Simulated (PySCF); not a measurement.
**UTPSS/def2-TZVPPD run of SiH (SMILES [SiH])**

Aim: the vertical doublet–quartet gap of SiH at UTPSS/def2-TZVPPD, from 2 runs. 

The results are computed with PySCF 2.14.0.

11 further runs of the same task are left out: 1 that didn't finish, 10 set aside as unsound or not needed. Runs told in other sessions of the task aren't counted.

**What is known from experiment.**

Silylidyne, SiH: measured properties of the free radical

All values refer to the gas-phase diatomic molecule and, apart from the plasma measurement, describe its ground state. All are taken from reference works.

Electronic spectroscopy gives the rotational constant of the X ²Π state, B_e = 7.500 cm⁻¹ [5]. For ²⁸SiH this constant corresponds to the compiled bond lengths, which are 1.520 Å [2] and 1.521 Å [3].

For the vibration, molecular spectroscopy gives a harmonic wavenumber ω_e of 2045 cm⁻¹ for ²⁸SiH [4], while another compilation has 2041.8 cm⁻¹ [2]. Both are harmonic constants, so they compare directly with a calculated harmonic frequency and not with an anharmonic fundamental.

Laser-induced fluorescence detects the radical in silane or disilane plasmas, where it is excited from X ²Π to A ²Δ at 413 nm [6]. This corresponds to a photon energy of about 3.0 eV.

The compiled dissociation energy D₀ is 3.06 eV [4]. It is counted from the lowest vibrational level, so a well depth calculated without zero-point energy should be larger by roughly 0.13 eV, which far exceeds the last digit quoted.

Compiled thermochemical data give an enthalpy of formation from the elements of 376.6 ± 8.4 kJ/mol at 298 K [1]. That uncertainty, nearly 0.1 eV, limits how closely the value can test a calculated energy.

Sources

[1] a printed reference work, on enthalpies of formation of free radicals
[2] a printed reference work, on ab initio calculations of small molecule properties
[3] a printed reference work, on bond force constants and lengths of diatomic molecules
[4] a printed reference work, on spectroscopic constants of diatomic molecules
[5] a printed reference work, on spectroscopic constants of diatomic molecules
[6] a printed reference work, on laser-induced fluorescence detection of plasma species

The runs below aren't set against these values.

### 1 Starting point

SiH has 2 atoms, charge 0, and is taken as a doublet. As SMILES, `[SiH]`. The coordinates come from a GFN2-xTB relaxation.

Bond lengths: Si1–H2 1.517 Å.

### 2 The energy at UTPSS/def2-TZVPPD

The input, calc.py:

```python
# HSi
from pyscf import gto, dft

system = gto.M(
    atom='Si 0.000000 0.000000 0.000000; H 0.000000 0.000000 1.516560',
    basis='def2-tzvppd',
    spin=1,
    max_memory=1860,
    verbose=4,
)

mf = dft.UKS(system)
mf.xc = 'tpss'
mf.grids.level = 5
mf.conv_tol = 1e-10
mf.kernel()
if not mf.converged:
    mf = mf.newton().run(mf.mo_coeff, mf.mo_occ)

energy = mf.e_tot
print(f'total energy: {energy:.8f} hartree')
```

The run is started by

```
$ OMP_NUM_THREADS=1 python calc.py
```

Output:

```text
PySCF version 2.14.0

[INPUT] num. atoms = 2
[INPUT] num. electrons = 15
[INPUT] charge = 0
[INPUT] spin (= nelec alpha-beta = 2S) = 1
[INPUT] symmetry False subgroup None
[INPUT] Mole.unit = angstrom
[INPUT] Symbol           X                Y                Z      unit          X                Y                Z       unit  Magmom
[INPUT]  1 Si     0.000000000000   0.000000000000   0.000000000000 AA    0.000000000000   0.000000000000   0.000000000000 Bohr   0.0
[INPUT]  2 H      0.000000000000   0.000000000000   1.516560000000 AA    0.000000000000   0.000000000000   2.865883051470 Bohr   0.0

nuclear repulsion = 4.88505628058237
number of shells = 23
number of NR pGTOs = 88
number of NR cGTOs = 65
basis = def2-tzvppd
ecp = {}

******** <class 'pyscf.dft.uks.UKS'> ********
method = UKS
initial guess = minao
damping factor = 0
level_shift factor = 0
DIIS = <class 'pyscf.scf.diis.CDIIS'>
diis_start_cycle = 1
diis_space = 8
diis_damp = 0
SCF conv_tol = 1e-10
SCF conv_tol_grad = None
SCF max_cycles = 50
direct_scf = True
direct_scf_tol = 1e-13
number electrons alpha = 8  beta = 7
XC library pyscf.dft.libxc version 7.0.0
    S. Lehtola, C. Steigemann, M. J.T. Oliveira, and M. A.L. Marques.,  SoftwareX 7, 1–5 (2018)
XC functionals = tpss
    J. Tao, J. P. Perdew, V. N. Staroverov, and G. E. Scuseria.,  Phys. Rev. Lett. 91, 146401 (2003)
    J. Tao, J. P. Perdew, V. N. Staroverov, and G. E. Scuseria.,  Phys. Rev. Lett. 91, 146401 (2003)
radial grids:
    Treutler-Ahlrichs [JCP 102, 346 (1995); DOI:10.1063/1.469408] (M4) radial grids

becke partition: Becke, JCP 88, 2547 (1988); DOI:10.1063/1.454033
pruning grids: <function nwchem_prune>
grids dens level: 5
symmetrized grids: False
atomic radii adjust function: <function treutler_atomic_radii_adjust>
small_rho_cutoff = 0
Set gradient conv threshold to 1e-05
tot grids = 67096
init E= -289.906962389416

[... the frontier-level lines of each cycle are left out ...]


cycle= 1 E= -290.004006954288  delta_E= -0.097  |g|= 0.115  |ddm|= 0.715
cycle= 2 E= -290.008295009558  delta_E= -0.00429  |g|= 0.0749  |ddm|= 0.18
cycle= 3 E= -290.011506853741  delta_E= -0.00321  |g|= 0.0144  |ddm|= 0.0935
cycle= 4 E= -290.011672173204  delta_E= -0.000165  |g|= 0.00439  |ddm|= 0.0207
cycle= 5 E= -290.011686365183  delta_E= -1.42e-05  |g|= 0.000764  |ddm|= 0.00557
cycle= 6 E= -290.011687032246  delta_E= -6.67e-07  |g|= 0.000231  |ddm|= 0.00175
cycle= 7 E= -290.011687114082  delta_E= -8.18e-08  |g|= 7.84e-05  |ddm|= 0.000547
cycle= 8 E= -290.011687125978  delta_E= -1.19e-08  |g|= 1.83e-05  |ddm|= 0.000192
cycle= 9 E= -290.011687126454  delta_E= -4.76e-10  |g|= 3.59e-06  |ddm|= 4.32e-05
cycle= 10 E= -290.011687126464  delta_E= -9.66e-12  |g|= 6.59e-07  |ddm|= 8e-06
Extra cycle  E= -290.011687126465  delta_E= -1.08e-12  |g|= 4.7e-07  |ddm|= 1.73e-06
converged SCF energy = -290.011687126465  <S^2> = 0.7580334  2S+1 = 2.0080173
total energy: -290.01168713 hartree
```

Wall time 10 s (1 thread of Arm Neoverse V2, shared host); peak memory 0.35 GiB.

### 3 The quartet

The input, job.py:

```python
from pyscf import gto, dft

mol = gto.M(
    atom='Si 0.000000 0.000000 0.000000; H 0.000000 0.000000 1.516560',
    spin=3,
    basis='def2-tzvppd',
    max_memory=1860,
    verbose=4,
    charge=0,
)

calc0 = dft.UKS(mol)
calc0.xc = 'tpss'
calc0.conv_tol = 1e-10
calc0.grids.level = 5
calc0.kernel()
if not calc0.converged:
    calc0 = calc0.newton().run(calc0.mo_coeff, calc0.mo_occ)

energy = calc0.e_tot
print('E(%s) = %.9f' % ('TPSS', energy))
```

The run is started by

```
$ OMP_NUM_THREADS=1 python job.py
```

Output:

```text
PySCF version 2.14.0

[INPUT] num. atoms = 2
[INPUT] num. electrons = 15
[INPUT] charge = 0
[INPUT] spin (= nelec alpha-beta = 2S) = 3
[INPUT] symmetry False subgroup None
[INPUT] Mole.unit = angstrom
[INPUT] Symbol           X                Y                Z      unit          X                Y                Z       unit  Magmom
[INPUT]  1 Si     0.000000000000   0.000000000000   0.000000000000 AA    0.000000000000   0.000000000000   0.000000000000 Bohr   0.0
[INPUT]  2 H      0.000000000000   0.000000000000   1.516560000000 AA    0.000000000000   0.000000000000   2.865883051470 Bohr   0.0

nuclear repulsion = 4.88505628058237
number of shells = 23
number of NR pGTOs = 88
number of NR cGTOs = 65
basis = def2-tzvppd
ecp = {}

******** <class 'pyscf.dft.uks.UKS'> ********
method = UKS
initial guess = minao
damping factor = 0
level_shift factor = 0
DIIS = <class 'pyscf.scf.diis.CDIIS'>
diis_start_cycle = 1
diis_space = 8
diis_damp = 0
SCF conv_tol = 1e-10
SCF conv_tol_grad = None
SCF max_cycles = 50
direct_scf = True
direct_scf_tol = 1e-13
number electrons alpha = 9  beta = 6
XC library pyscf.dft.libxc version 7.0.0
    S. Lehtola, C. Steigemann, M. J.T. Oliveira, and M. A.L. Marques.,  SoftwareX 7, 1–5 (2018)
XC functionals = tpss
    J. Tao, J. P. Perdew, V. N. Staroverov, and G. E. Scuseria.,  Phys. Rev. Lett. 91, 146401 (2003)
    J. Tao, J. P. Perdew, V. N. Staroverov, and G. E. Scuseria.,  Phys. Rev. Lett. 91, 146401 (2003)
radial grids:
    Treutler-Ahlrichs [JCP 102, 346 (1995); DOI:10.1063/1.469408] (M4) radial grids

becke partition: Becke, JCP 88, 2547 (1988); DOI:10.1063/1.454033
pruning grids: <function nwchem_prune>
grids dens level: 5
symmetrized grids: False
atomic radii adjust function: <function treutler_atomic_radii_adjust>
small_rho_cutoff = 0
Set gradient conv threshold to 1e-05
tot grids = 67096
init E= -289.906962389416
[... the frontier-level lines of each cycle are left out ...]


cycle= 1 E= -289.946689402378  delta_E= -0.0397  |g|= 0.106  |ddm|= 0.888


cycle= 2 E= -289.951596639307  delta_E= -0.00491  |g|= 0.0729  |ddm|= 0.208


cycle= 3 E= -289.953653114147  delta_E= -0.00206  |g|= 0.0227  |ddm|= 0.0983


cycle= 4 E= -289.954065832339  delta_E= -0.000413  |g|= 0.0085  |ddm|= 0.041


cycle= 5 E= -289.954138990515  delta_E= -7.32e-05  |g|= 0.00106  |ddm|= 0.012


cycle= 6 E= -289.9541394477  delta_E= -4.57e-07  |g|= 0.000292  |ddm|= 0.001


cycle= 7 E= -289.954139529525  delta_E= -8.18e-08  |g|= 3.28e-05  |ddm|= 0.000389


cycle= 8 E= -289.954139530471  delta_E= -9.46e-10  |g|= 1.18e-05  |ddm|= 8e-05


cycle= 9 E= -289.954139530622  delta_E= -1.51e-10  |g|= 2.06e-06  |ddm|= 2.27e-05


cycle= 10 E= -289.954139530628  delta_E= -6.48e-12  |g|= 3.31e-07  |ddm|= 5.71e-06


Extra cycle  E= -289.954139530628  delta_E= -1.14e-13  |g|= 1.42e-07  |ddm|= 5.9e-07
converged SCF energy = -289.954139530628  <S^2> = 3.7519085  2S+1 = 4.0009541
E(TPSS) = -289.954139531
```

It took 10 s on 1 thread of Arm Neoverse V2, shared host; peak memory 0.35 GiB.

### 4 Results

Level: UTPSS/def2-TZVPPD.

| quantity | value |
| --- | --- |
| doublet: total energy | -290.01169 Eh |
| doublet: dipole moment | 0.18 D |
| doublet: HOMO energy (highest over α and β) | -4.65 eV |
| doublet: LUMO energy (lowest over α and β) | -4.05 eV |
| doublet: ⟨S²⟩ | 0.758 |
| quartet: total energy | -289.95414 Eh |
| quartet: dipole moment | 0.03 D |
| quartet: HOMO energy (highest over α and β) | -4.95 eV |
| quartet: ⟨S²⟩ | 3.752 |
| vertical energy of the quartet above the doublet | 1.566 eV |

**Reading.** At this shape the quartet lies 1.57 eV (151 kJ/mol) above the doublet.
